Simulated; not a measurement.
**LaS: a relaxation**

This session takes LaS and sets out to find the bulk's equilibrium cell.

Method: DFT PBEsol, scalar-relativistic, plane waves, PAW.

1 further run of the same task is left out (set aside as unsound or not needed).

**What was measured.**

Synchrotron X-ray diffraction on LaS powder at ambient pressure gives a cubic lattice constant of 5.852 Å [5]. A polycrystalline, partly amorphous film about 1 micron thick, grown on Si(100) by pulsed laser deposition at 100 °C, gives 5.863 ± 0.007 Å by X-ray diffraction, which its source calls close to the bulk value of 5.857 ± 0.002 Å [4]. The powder value is the better reference for the bulk crystal. Compiled densities are 5.61 g/cm³ (X-ray, from work of 1964) [7], 5.75 g/cm³ [6] and 5.86 g/cm³ (X-ray, from work of 1957) [8]. The powder lattice constant implies about 5.7 g/cm³, so the first is about 1% low and the last, about 3% high, is doubtful. The compiled linear thermal expansion coefficient is 11.6 × 10⁻⁶ /K at room temperature [3]. Under pressure, powder in a diamond anvil cell transforms from the NaCl type to the CsCl type at 27–28 GPa, as seen by synchrotron diffraction [5].

Raman scattering at 295 K, excited at 488 nm in a polycrystalline film on InP(100), shows a disorder-induced acoustic peak at about 86 cm⁻¹ and a shoulder at about 108 cm⁻¹ [4]. With the help of neutron-measured phonon dispersion, the peak is assigned primarily to transverse and longitudinal acoustic phonons at X and K, and the shoulder mainly to those at L [4]. Both therefore belong beside calculated zone-boundary acoustic frequencies, not zone-centre modes. Reference works give a standard formation enthalpy of −456.0 kJ/mol [1, 2], a standard entropy of 73.2 J/(mol K) [2] and a molar heat capacity of 59.0 J/(K mol) at 298.15 K [1]. The heat capacity is doubtful, as it lies well above the Dulong–Petit limit of roughly 50 J/(K mol) for two atoms per formula unit, and LaS has no 4f electrons to account for the excess. Rare-earth monosulfides can depart from 1:1 stoichiometry, and these compiled figures are not fine tests of a calculation.

Sources

[1] a printed reference work, on standard thermochemical properties of inorganic substances
[2] a printed reference work, on standard thermodynamic properties of inorganic substances
[3] a printed reference work, on thermal expansion coefficients of inorganic crystals
[4] "Rare-earth monosulfides as durable and efficient cold cathodes" (2011, arXiv:1107.2547)
[5] "Elastic constants and high-pressure structural transitions in lanthanum monochalcogenides from experiment and theory" (2007, arXiv:cond-mat/0701778)
[6] a printed reference work, on gas porosity and non-metallic inclusions in castings
[7] a printed reference work, on densities of silicides, phosphides and sulfides
[8] a printed reference work, on densities of refractory silicides, phosphides and sulfides

The values used for the comparison:

“Elastic constants and high-pressure structural transitions in lanthanum monochalcogenides from experiment and theory”, 2007, arxiv:cond-mat/0701778 reports, for a powder of LaS: lattice constant a 5.852 Å.

The results are compared with them further down.

## Step 1: The structure to begin with

It takes space group Fm-3m (No. 225, cubic). The conventional cell has a = 5.842 Å, b = 5.842 Å, c = 5.842 Å, α = 90.00°, β = 90.00°, γ = 90.00°. La (site symmetry m-3m) is surrounded by 6 S at 2.92 Å. Around S (site symmetry m-3m) lie 6 La at 2.92 Å.

Structure file:

```
CELL_PARAMETERS angstrom
0.00000 2.92100 2.92100
2.92100 0.00000 2.92100
2.92100 2.92100 0.00000
ATOMIC_POSITIONS crystal
La 0.50000 0.50000 0.50000
S 0.00000 0.00000 0.00000
```

## Step 2: Probe: one point at the start

input.yaml

```yaml
crystal:
  lattice:
    - [0.0, 2.9210009391, 2.9210009391]
    - [2.9210009391, 0.0, 2.9210009391]
    - [2.9210009391, 2.9210009391, 0.0]
  atoms:
    - { symbol: La, position: [0.5, 0.5, 0.5] }
    - { symbol: S, position: [0.0, 0.0, 0.0] }
basis:
  ecutwfc: 420
kpoints:
  mp_grid: { grid: [6, 6, 6] }
hamiltonian:
  xc: pbesol
scf:
  occupations: { method: gaussian, width: 0.1 }
output:
  forces: true
  stress: true
  eigenvalues: true
```

Launch:

```
> dft run input.yaml --threads 4 --pin off --max-ram 10240MiB --backend cpu --events-out ev --progress --plain --runs-dir out
```

Output:

```text
[... 31 lines left out ...]
SCF 1 converged in 6 iterations: F = -7050.676172 eV  dr2 = 5.42e-10
SCF converged after 6 iterations
Free energy (F): -7050.676172 eV
Harris-Foulkes:  -7050.676172 eV  (|F-HF|=7.24e-10)
Internal energy: -7050.670316 eV  (E = F + TS)
E sigma→0 (E₀):  -7050.673244 eV
Entropy (-TS):   -0.005856 eV (-2.928 meV/atom)
Fermi energy:    11.775336 eV
--- Per-component energies (eV) ---
  E_band       = -21.187544
  E_kinetic    = 300.736920
  E_local      = -387.249898  (includes V_loc(G=0)·N_el)
  E_nonlocal   = 126.417052
  E_hartree    = 123.124974
  E_xc         = -235.756481
  E_vxc        = -236.365102  (∫ρ·V_xc dr)
  E_paw        = -5913.769151  (= ΣΔE_a)
  E_vpaw       = -70.976625  (= ΣTr[D̂ρ^β])
  E_aug_tail   = 0.000002  (compensation charges beyond the density's cutoff)
  E_ewald      = -1064.405191
  E_core_change = 0.231459  (= ΣΔE_core)
  E_smearing   = -0.005856  (= −TS)
  E_closure    = -0.000000  (closes the sum)
  Σ components = -7050.676172   (vs F -7050.676172, Δ=0.00e0)
--- Forces (eV/Å), atoms counted from 1 ---
  atom   1  La     0.00000000    -0.00000000    -0.00000000
  atom   2  S     -0.00000000    -0.00000000    -0.00000000
  max |Σ_I F_I| component: 8.22e-30 eV/Å
--- Stress (GPa, compression-positive) ---
       -1.705418       0.000000      -0.000000
        0.000000      -1.705418       0.000000
       -0.000000      -0.000000      -1.705418
  P = ⅓ Tr σ = -1.7054 GPa (-17.054 kbar)
--- Band table (eV; the first three rows and the last of 16) ---
  k-point 0: bands = ["-21.3216", "-4.8145", "-4.8145", "-4.8145", "-2.1947", "8.4480", "8.4480", "8.4480", "11.8465", "11.8465", "11.8465", "12.8315", "12.8315"]
  k-point 1: bands = ["-21.3017", "-5.2316", "-4.8296", "-4.8296", "-1.7111", "7.6151", "7.9438", "7.9438", "11.7843", "12.2244", "12.2244", "13.2734", "13.2734"]
  k-point 2: bands = ["-21.2615", "-5.8399", "-4.8591", "-4.8591", "-0.9522", "6.4052", "7.2231", "7.2231", "12.2201", "12.9336", "12.9336", "13.4875", "13.4875"]
  k-point 15: bands = ["-21.2168", "-5.4330", "-5.2842", "-5.2149", "-1.6397", "7.2816", "7.9721", "8.0413", "11.0681", "12.9337", "13.3921", "13.4561", "13.4780"]
```

Wall time 0.68 s (4 threads of Arm Neoverse N1, shared host); peak memory 0.32 GiB.

From the probe: pressure -1.7 GPa, largest force 0.00 eV/Å, gap on this mesh none (metal). The gap decides the next run's mesh: 12×12×12 points.

[end of part 1 of 2]
